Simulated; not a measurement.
# BCCD(T)/6-311+G(d,p) run of SO3 (sulfur trioxide)

Aim: the vertical electron affinity of SO3 (sulfur trioxide) at BCCD(T)/6-311+G**, from 2 runs. 

Program for the calculation: unnamed code.

36 further runs of the same task are left out: 2 that didn't finish, 34 set aside as unsound or not needed.

**Experimental background.**

Sulfur trioxide, SO₃, free molecule

The free SO₃ molecule is planar with D₃h symmetry, its three equivalent S–O bonds having strong multiple-bond character and a length of 1.4198 Å from infrared spectroscopy, a compiled value [8]. Removing one oxygen atom to leave SO₂ takes 342.7 kJ/mol in a reference compilation [7]. A static well depth exceeds the zero-kelvin dissociation energy by roughly 14 kJ/mol, the zero-point energy lost when the bond breaks.

For formation of the gas from the elements, reference works give enthalpies of −94.6 kcal/mol at 298.16 K [1], −94.39 kcal/mol at 298.15 K [2] and −395.4 kJ/mol [3]; these agree to within about 1 kJ/mol. The compiled standard molar entropy of the gas is 256.65 J/(mol K) at 298.15 K [4].

The electrons are firmly held, with a compiled first ionisation energy of 12.82 eV [6]. The oxygen atoms are only weakly basic: the compiled proton affinity is 588.3 kJ/mol [5], well below that of water.

The asymmetric stretch ν₃ is represented by an infrared band at 1396 cm⁻¹, assigned to SO₃ in an SO₂-containing mixed ice irradiated with soft X-rays at 50 K [9]. The same table also lists the band for unirradiated ice at 90 K [9], which makes its assignment to an irradiation product uncertain. It belongs in any case to a molecule in ice, and is a poor reference for the free molecule.

Sources

[1] a printed reference work, on thermodynamic properties and molecular dipole moments tables
[2] a printed reference work, on heats and free energies of formation of compounds
[3] a printed reference work, on standard thermodynamic properties of inorganic and organic substances
[4] a printed reference work, on thermochemical data of inorganic oxides and sulfates
[5] a printed reference work, on gas-phase proton affinities of small molecules
[6] a printed reference work, on ionisation energies of gas-phase atoms and small molecules
[7] a printed reference work, on melting points, boiling points and bond dissociation energies
[8] a printed reference work, on gas-phase molecular structures of inorganic molecules
[9] "The effect of broadband soft X-rays in SO2-containing ices: Implication on the photochemistry of ices towards young stellar objects" (2015, arXiv:1509.00237)

The runs below aren't set against these values.

## Step 1: The molecule

The species is SO3 (4 atoms), meant as a singlet with charge 0. SMILES: `O=S(=O)=O`. The coordinates come from a PBE0-D4/def2-TZVP relaxation.

Bond lengths: O1–S2 1.419 Å, S2–O3 1.419 Å, S2–O4 1.419 Å. Angles: O1–S2–O3 120.0°, O1–S2–O4 120.0°, O3–S2–O4 120.0°.

## Step 2: The energy at BCCD(T)/6-311+G(d,p)

Contents of job.yaml:

```yaml
crystal:
  periodic: [false, false, false]
  atoms:
    - {symbol: O, position_ang: [-1.121570, -0.684610, 0.536720]}
    - {symbol: S, position_ang: [0.000010, -0.000030, -0.000040]}
    - {symbol: O, position_ang: [1.308940, -0.327680, 0.440460]}
    - {symbol: O, position_ang: [-0.187380, 1.012320, -0.977150]}
basis:
  gaussian:
    orbitals: 6-311+G_st__st_-spherical.json
correlation:
  method: bccd_t
  frozen_orbitals: {O: 1, S: 5}
accuracy: high
scf:
  omitted_lower_state_checks: [cluster_reference, increment]
```

The basis set 6-311+G** is read from a file made from the Basis Set Exchange's data (not shown).

Started as:

```bash
$ dft run job.yaml --threads 1 --pin off --max-ram 3480MiB --events-out events.jsonl --progress --plain --runs-dir runs
```

What it wrote, shortened:

```text
Warning: RAYON_NUM_THREADS=1 ignored (pool sized by the plan → 1); use --threads N
Functional definition: HF
  name "HF"
[...]
1681 factors; integrals over basis functions are off by at most 3.8e-9 eV
[...]
mean field -16927.04880921 eV, -622.0575701728 hartree, gradient 2.9e-8 eV, S^2 0.000000; 0 other end points of the search recorded, 0 dependent functions left out
8 core orbitals not correlated: weight in the atoms' cores, before any rotation towards them, 1.000 or more for the frozen orbitals, at most 0.000 for the correlated occupied ones
reference -16927.04880921 eV, -622.0575701728 hartree; 12, 12 occupied and 76, 76 virtual orbitals, 1681 factors
second order -20.44096836 eV of doubles, -0.00000000 eV of singles
cycle   1  -19.13697519 eV  change     1.3e0 eV  update   1.5e-1
[...]
cycle  21  -19.96878461 eV  change   -1.3e-9 eV  update   1.8e-9
perturbative correction -1.00865258 eV, -0.0370672986 hartree
Total energy: -16948.02624640 eV, -622.8284767703 hartree
Checks for a lower state left out: cluster_reference, increment
```

Wall time 23 s (1 thread of Arm Neoverse V2, shared host); peak memory 0.79 GiB.

## Step 3: The doublet anion at the same level

Contents of in.yaml:

```yaml
crystal:
  periodic: [false, false, false]
  atoms:
    - {symbol: O, position_ang: [-1.121570, -0.684610, 0.536720]}
    - {symbol: S, position_ang: [0.000010, -0.000030, -0.000040]}
    - {symbol: O, position_ang: [1.308940, -0.327680, 0.440460]}
    - {symbol: O, position_ang: [-0.187380, 1.012320, -0.977150]}
basis:
  gaussian:
    orbitals: 6-311+G_st__st_-spherical.json
correlation:
  method: bccd_t
  frozen_orbitals: {O: 1, S: 5}
total_charge: -1
scf:
  omitted_lower_state_checks: [cluster_reference, increment]
magnetization:
  spin_polarized: true
  initial_magnetization: 1
accuracy: high
```

The basis set 6-311+G** is read from a file made from the Basis Set Exchange's data (not shown).

Started as:

```bash
$ dft run in.yaml --threads 1 --pin off --max-ram 3480MiB --events-out events.jsonl --progress --plain --runs-dir runs
```

What it wrote:

```text
Warning: RAYON_NUM_THREADS=1 ignored (pool sized by the plan → 1); use --threads N
[... 13 lines left out ...]
8 core orbitals not correlated: weight in the atoms' cores, before any rotation towards them, 1.000 or more for the frozen orbitals, at most 0.000 for the correlated occupied ones
[... 50 lines left out ...]
Total energy: -16948.29380561 eV, -622.8383093899 hartree
Checks for a lower state left out: cluster_reference, increment
```

It took 2.5 min on 1 thread of Arm Neoverse V2, shared host; peak memory 1.7 GiB.

## Step 4: What came out

Level: BCCD(T)/6-311+G**, 8 core orbitals frozen.

| quantity | value |
| --- | --- |
| singlet SO3: total energy | -622.82848 Eh |
| singlet SO3: correlation energy (8 core orbitals frozen) | -770.9 mEh |
| singlet SO3: (T) correction | -37.07 mEh |
| doublet anion: total energy | -622.83831 Eh |
| doublet anion: correlation energy (8 core orbitals frozen) | -779.3 mEh |
| doublet anion: (T) correction | -37.78 mEh |
| doublet anion: ⟨S²⟩ of the reference determinant | 0.759 |
| vertical electron affinity (to the doublet anion) | 0.268 eV |

What this shows: At fixed nuclei the extra electron is bound by 0.27 eV (6.2 kcal/mol). The triples (singlet SO3) make up 4.8 % of the correlation energy. The triples (doublet anion) make up 4.8 % of the correlation energy.
